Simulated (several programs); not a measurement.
**Many methods on one cell: BP (F-43m)**

Measured values to be reproduced:
- volume: 11.68 Å³ an atom (from the lattice constants; cubic cell edge; 300 K; a printed reference work on structural and thermal properties of tetrahedral semiconductors)

BP (started from an entry of an open crystallographic database), relaxed with r2SCAN in the unnamed code, was computed with several methods. It is cubic, F-43m (No. 216); conventional cell a = 4.537 Å, 11.67 Å³ an atom. Around B lie 4 P at 1.96 Å; around P lie 4 B at 1.96 Å. No spin polarisation and no zero-point or thermal motion.

```
B P
1.0
     0.00000    2.26832    2.26832
     2.26832    0.00000    2.26832
     2.26832    2.26832    0.00000
B P
1 1
Direct
  0.00000 0.00000 0.00000
  0.25000 0.25000 0.25000
```

Gaps and times are for a single point on this cell; volume and bulk modulus come from each method's own relaxation or energy curve at fixed shape. Times are rough, from shared hosts (Arm Neoverse V1; Intel Xeon 6975P-C; NVIDIA H100 80GB HBM3), and each method has its own mesh and cell size. A star marks a curve whose lowest point is an end point. PM6 (MOPAC), PM7 (MOPAC), GFN1-xTB (tblite), GFN2-xTB (tblite) treat a cluster of cells at its zone centre, which samples few k points: where these miss a band edge, the gap comes out too large for that reason alone. Gaps from k meshes are read at a limited set of points (mesh, symmetry points, PBE's band edges), so each method's own least gap may be somewhat smaller. xTB and the PM methods were fitted mostly to molecules, and can miss a solid's gap by electronvolts. Minimal bases can be far off for gaps. Times of the plane-wave ladder aren't listed, since it ran on unlike processors and cards. GLLB-SC's gap includes the derivative discontinuity. G0W0 is at finite bands, cutoff and mesh. d marks a direct gap, i an indirect one (no mark: not told apart), a dash a value that wasn't computed or didn't pass its checks.

```json
{"method": "PBEsol", "kind": "semilocal", "gap (eV)": "–", "own volume (Å³/atom)": "11.54", "bulk modulus (GPa)": "–", "atoms computed": "2", "processor time": "–"}
{"method": "light PBE (260 eV and a coarse mesh)", "kind": "light plane-wave", "gap (eV)": "1.22 i", "own volume (Å³/atom)": "–", "bulk modulus (GPa)": "–", "atoms computed": "2", "processor time": "0.47 s"}
{"method": "PBE", "kind": "semilocal", "gap (eV)": "1.24 i", "own volume (Å³/atom)": "11.76", "bulk modulus (GPa)": "162", "atoms computed": "2", "processor time": "–"}
{"method": "LDA", "kind": "semilocal", "gap (eV)": "1.18 i", "own volume (Å³/atom)": "11.32", "bulk modulus (GPa)": "–", "atoms computed": "2", "processor time": "–"}
{"method": "GFN1-xTB (tblite)", "kind": "tight binding", "gap (eV)": "2.05", "own volume (Å³/atom)": "12.02", "bulk modulus (GPa)": "165", "atoms computed": "cluster", "processor time": "–"}
{"method": "r2SCAN", "kind": "semilocal", "gap (eV)": "1.41 i", "own volume (Å³/atom)": "11.67", "bulk modulus (GPa)": "169", "atoms computed": "2", "processor time": "–"}
{"method": "PBE/single zeta (GPAW)", "kind": "small basis", "gap (eV)": "3.00 i", "own volume (Å³/atom)": "–", "bulk modulus (GPa)": "–", "atoms computed": "2", "processor time": "–"}
{"method": "GLLB-SC (GPAW)", "kind": "model potential", "gap (eV)": "1.84", "own volume (Å³/atom)": "–", "bulk modulus (GPa)": "–", "atoms computed": "2", "processor time": "–"}
{"method": "GFN2-xTB (tblite)", "kind": "tight binding", "gap (eV)": "1.81", "own volume (Å³/atom)": "11.98", "bulk modulus (GPa)": "157", "atoms computed": "cluster", "processor time": "–"}
{"method": "PBE/SZV (CP2K)", "kind": "small basis", "gap (eV)": "4.20 i", "own volume (Å³/atom)": "12.72*", "bulk modulus (GPa)": "155*", "atoms computed": "2", "processor time": "–"}
{"method": "G0W0@PBE0 (180 eV screening cutoff)", "kind": "many-body", "gap (eV)": "2.36", "own volume (Å³/atom)": "–", "bulk modulus (GPa)": "–", "atoms computed": "2", "processor time": "–"}
{"method": "PM7 (MOPAC)", "kind": "semi-empirical", "gap (eV)": "6.91", "own volume (Å³/atom)": "–", "bulk modulus (GPa)": "–", "atoms computed": "cluster", "processor time": "–"}
{"method": "PBE/DZVP (CP2K)", "kind": "small basis", "gap (eV)": "1.30 i", "own volume (Å³/atom)": "11.79", "bulk modulus (GPa)": "161", "atoms computed": "2", "processor time": "–"}
{"method": "PM6 (MOPAC)", "kind": "semi-empirical", "gap (eV)": "7.52", "own volume (Å³/atom)": "–", "bulk modulus (GPa)": "–", "atoms computed": "cluster", "processor time": "–"}
{"method": "G0W0@LDA (140 eV screening cutoff)", "kind": "many-body", "gap (eV)": "1.83", "own volume (Å³/atom)": "–", "bulk modulus (GPa)": "–", "atoms computed": "2", "processor time": "–"}
{"method": "G0W0@PBE (260 eV screening cutoff)", "kind": "many-body", "gap (eV)": "1.96", "own volume (Å³/atom)": "–", "bulk modulus (GPa)": "–", "atoms computed": "2", "processor time": "–"}
{"method": "G0W0@r2SCAN (180 eV screening cutoff)", "kind": "many-body", "gap (eV)": "2.05", "own volume (Å³/atom)": "–", "bulk modulus (GPa)": "–", "atoms computed": "2", "processor time": "–"}
{"method": "PBE0", "kind": "hybrid", "gap (eV)": "2.66 i", "own volume (Å³/atom)": "–", "bulk modulus (GPa)": "–", "atoms computed": "2", "processor time": "–"}
{"method": "HSE06", "kind": "hybrid", "gap (eV)": "1.96 i", "own volume (Å³/atom)": "11.58", "bulk modulus (GPa)": "–", "atoms computed": "2", "processor time": "–"}
{"method": "Hartree-Fock", "kind": "exact exchange", "gap (eV)": "7.86 i", "own volume (Å³/atom)": "–", "bulk modulus (GPa)": "–", "atoms computed": "2", "processor time": "–"}
{"method": "DDH-PBE0", "kind": "hybrid", "gap (eV)": "1.85 i", "own volume (Å³/atom)": "–", "bulk modulus (GPa)": "–", "atoms computed": "2", "processor time": "–"}
{"method": "r2SCAN0", "kind": "hybrid", "gap (eV)": "2.74 i", "own volume (Å³/atom)": "–", "bulk modulus (GPa)": "–", "atoms computed": "2", "processor time": "–"}
{"method": "G0W0@HSE06 (180 eV screening cutoff)", "kind": "many-body", "gap (eV)": "2.22", "own volume (Å³/atom)": "–", "bulk modulus (GPa)": "–", "atoms computed": "2", "processor time": "–"}
```

Against HSE06 (1.96 eV) and with closed or daggered gaps left aside, the nearest gap at the points sampled is that of G0W0@PBE (260 eV screening cutoff) (0.00 eV) and the farthest that of Hartree-Fock (+5.90 eV). HSE06 is only a yardstick of convenience, and nearness to it can be luck.

Volumes against r2SCAN's: PBEsol -1.1 %, PBE +0.8 %, LDA -3.0 %, GFN1-xTB (tblite) +3.0 %, GFN2-xTB (tblite) +2.7 %, PBE/DZVP (CP2K) +1.0 %, HSE06 -0.8 %.

Comparison with experiment:
- Volume, measured 11.68 Å³ an atom: PBEsol -1.2 %, PBE +0.7 %, LDA -3.1 %, GFN1-xTB (tblite) +2.9 %, r2SCAN -0.1 %, GFN2-xTB (tblite) +2.6 %, PBE/DZVP (CP2K) +0.9 %, HSE06 -0.9 %.
The calculations are for a static lattice; samples hold vibrations, temperature and, in optical gaps, excitons. A measured value is shown where most reports agree with it, and only for the quantities listed.
